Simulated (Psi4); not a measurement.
# MP2/pcseg-4 (density fitting, density fitting for correlation, sweep point 5) run of C3H2O (propiolaldehyde)

What is the energy change on altering one bond length of C3H2O (propiolaldehyde) at MP2/pcseg-4 (density fitting, density fitting for correlation, sweep point 5)? 

The calculation is run with Psi4 1.11.

**What is known from experiment.**

Propynal (HC≡C–CHO), free molecule: measured structure, rotational constants and dipole moment

Rotational spectroscopy gives the most precise data. A least-squares fit to Fourier-transform microwave and millimetre-wave lines of the main isotopologue in the gas phase, new lines being combined with literature ones, yields A = 68035.25798 ± 0.00032 MHz, B = 4826.223741 ± 0.000022 MHz and C = 4499.591856 ± 0.000023 MHz (S reduction, Iʳ representation) [2]. An earlier fit tabulated beside it differs by about 1 kHz in A and 0.1 kHz in B and C [2]. The constants belong to the ground vibrational state, and zero-point motion changes them by far more than these uncertainties, so constants computed from an equilibrium geometry need a vibrational correction before comparison.

Electron diffraction on the gas, analysed together with microwave data, gives the individual bond lengths and angles. A reference work lists these thermal-average (r_g) distances from a 1972 study: C≡C 1.211 ± 0.006 Å, C=O 1.214 ± 0.005 Å, C–C 1.4527 ± 0.0023 Å, acetylenic C–H 1.085 ± 0.007 Å and aldehyde C–H 1.130 ± 0.006 Å [1]. The C≡C and C=O lengths differ by less than their uncertainties, whereas the aldehyde C–H bond is clearly longer than the acetylenic one.

The angles from the same study refer to the zero-point average structure: C–C=O is 124.2 ± 0.2°, O=C–H 122.1 ± 0.8° and C≡C–C 178.6 ± 0.3° [1]. The chain is thus slightly bent, with the triple bond anti to C=O [1]. Because distances and angles are averaged differently, they do not form a single consistent geometry.

For the total electric dipole moment, a reference work gives 2.47 D [3], slightly above the usual value of about 2.4 D.

Sources

[1] a printed reference work, on gas-phase structures of small organic molecules
[2] "High Spectral Resolution Observations of Propynal (HCCCHO) towards TMC-1 from the GOTHAM Large Program on the Green Bank Telescope" (2024, arXiv:2409.16435)
[3] a printed reference work, on electric dipole moments of carbon-containing molecules

This is context; the session makes no direct comparison.

### Step 1. The system as given

C3H2O: 6 atoms, total charge 0, spin state singlet. SMILES: `C#CC=O`. Geometry: relaxed at PBE0-D4/def2-TZVP.

Bond lengths: C1–C2 1.202 Å, C2–C3 1.444 Å, C3–O4 1.202 Å, C1–H5 1.066 Å, C3–H6 1.106 Å. Angles: C1–C2–C3 177.4°, C2–C3–O4 123.9°, C2–C1–H5 178.9°, C2–C3–H6 114.4°, O4–C3–H6 121.7°.

### Step 2. A single-point energy at MP2/pcseg-4 (density fitting, density fitting for correlation, sweep point 5)

File input.inp:

```
memory 1600 MB

molecule mol {
  0 1
  C     -0.362100     1.068300    -1.031800
  C     -0.096200     0.205600    -0.238600
  C      0.272800    -0.794900     0.734400
  O     -0.319100    -1.829900     0.889400
  H     -0.613300     1.822400    -1.741500
  H      1.160000    -0.535700     1.342000
  symmetry c1
}

set basis pcseg-4
set puream true
set scf_type df
set num_frozen_docc 4

e = energy("mp2")
```

Command:

```bash
$ psi4 -i input.inp -o input.out -n 1
```

input.out, cut to the lines that bear on the results:

```text
[...]
  Running in c1 symmetry.
[...]
  Nuclear repulsion =   89.271270824397206
[...]
  Multiplicity = 1
[...]
  Nalpha       = 14
  Nbeta        = 14
[...]
    Number of basis functions: 526
[...]
   @DF-RHF iter   1:  -189.53140792367461   -1.12272e+00   8.83204e-04 DIIS/ADIIS
[...]
   @DF-RHF iter  13:  -189.62615681374004   -1.22895e-10   2.56151e-09 DIIS
[...]
    Orbital Energies [Eh]
    ---------------------
    Doubly Occupied:
       1A    -20.580312     2A    -11.367721     3A    -11.273412
       4A    -11.261465     5A     -1.419564     6A     -1.074165
       7A     -0.919554     8A     -0.760294     9A     -0.717671
      10A     -0.670290    11A     -0.567534    12A     -0.465969
      13A     -0.433954    14A     -0.428087
[...]
  @DF-RHF Final Energy:  -189.62615681374004
   => Energetics <=
    Nuclear Repulsion Energy =             89.2712708243972060
    One-Electron Energy =                -433.9148688100310665
    Two-Electron Energy =                 155.0174411718938075
    Total Energy =                       -189.6261568137400388
[...]
 Multipole Moments:
 ------------------------------------------------------------------------------------
     Multipole            Electronic (a.u.)      Nuclear  (a.u.)        Total (a.u.)
 ------------------------------------------------------------------------------------
 L = 1.  Multiply by 2.5417464519 to convert [e a0] to [Debye]
 Dipole X            :         -0.2820939            0.7469126            0.4648187
 Dipole Y            :         -0.8290112            1.9709284            1.1419172
 Dipole Z            :          0.2919224           -0.6274852           -0.3355628
 Magnitude           :                                                    1.2777456
[...]
```

Run time: 52 s. Hardware: 1 thread of Intel Xeon Platinum 8488C (Sapphire Rapids), shared host; peak memory 1.6 GiB.

### Step 3. The distorted shape, same level

File c3h2o.dat:

```
memory 1.6 GB

molecule m {
  C     -0.161147     0.465040    -0.464059
  C      0.104753    -0.397660     0.329141
  C      0.473753    -1.398160     1.302141
  O     -0.118147    -2.433160     1.457141
  H     -0.613300     1.822400    -1.741500
  H      1.360953    -1.138960     1.909741
  units angstrom
  symmetry c1
}

set {
  basis           pcseg-4
  reference       rhf
  puream          true
  scf_type        df
  num_frozen_docc 4
}

energy('mp2')
```

Command:

```bash
$ psi4 c3h2o.dat c3h2o.out -n 1
```

c3h2o.out, cut to the lines that bear on the results:

```text
[...]
  Running in c1 symmetry.
[...]
  Nuclear repulsion =   87.237531051647792
[...]
  Multiplicity = 1
[...]
  Nalpha       = 14
  Nbeta        = 14
[...]
    Number of basis functions: 526
[...]
   @DF-RHF iter   1:  -189.32115255509177   -1.15413e+00   9.55386e-04 ADIIS/DIIS
[...]
   @DF-RHF iter  13:  -189.45228082783518   -3.94806e-10   4.42545e-09 DIIS
[...]
    Orbital Energies [Eh]
    ---------------------
    Doubly Occupied:
       1A    -20.574132     2A    -11.362453     3A    -11.308853
       4A    -11.253028     5A     -1.413744     6A     -1.063221
       7A     -0.905219     8A     -0.730322     9A     -0.666107
      10A     -0.561976    11A     -0.528249    12A     -0.457742
      13A     -0.426673    14A     -0.420903
[...]
  @DF-RHF Final Energy:  -189.45228082783518
   => Energetics <=
    Nuclear Repulsion Energy =             87.2375310516477924
    One-Electron Energy =                -430.0343818472331918
    Two-Electron Energy =                 153.3445699677502034
    Total Energy =                       -189.4522808278351818
[...]
 Multipole Moments:
 ------------------------------------------------------------------------------------
     Multipole            Electronic (a.u.)      Nuclear  (a.u.)        Total (a.u.)
 ------------------------------------------------------------------------------------
 L = 1.  Multiply by 2.5417464519 to convert [e a0] to [Debye]
 Dipole X            :         -0.2151861            0.5655738            0.3503878
 Dipole Y            :         -1.0239889            2.5153065            1.4913176
 Dipole Z            :          0.4771374           -1.1398112           -0.6626738
 Magnitude           :                                                    1.6691124
[...]
```

It took 55 s on 1 thread of Intel Xeon Platinum 8488C (Sapphire Rapids), shared host; peak memory 1.6 GiB.

### Step 4. Summary of results

Level: MP2/pcseg-4 (density fitting, density fitting for correlation, sweep point 5), 4 core orbitals frozen.

```
                                                         quantity          value
                                        first shape: total energy  -190.37048 Eh
                 first shape: HOMO energy (Hartree–Fock orbitals)      -11.65 eV
                 first shape: LUMO energy (Hartree–Fock orbitals)        1.28 eV
               first shape: HOMO–LUMO gap (Hartree–Fock orbitals)       12.93 eV
         first shape: correlation energy (4 core orbitals frozen)     -744.3 mEh
                                    distorted shape: total energy  -190.21651 Eh
             distorted shape: HOMO energy (Hartree–Fock orbitals)      -11.45 eV
             distorted shape: LUMO energy (Hartree–Fock orbitals)       -0.75 eV
           distorted shape: HOMO–LUMO gap (Hartree–Fock orbitals)       10.71 eV
     distorted shape: correlation energy (4 core orbitals frozen)     -764.2 mEh
energy change with the C1–H5 bond stretched from 1.066 to 1.918 Å       4.190 eV
```

With the C1–H5 bond stretched from 1.066 to 1.918 Å the energy rises by 4.19 eV (404 kJ/mol). The first shape isn't relaxed at this level, so the change isn't measured from a minimum. A restricted reference can't describe the breaking bond well at this length.
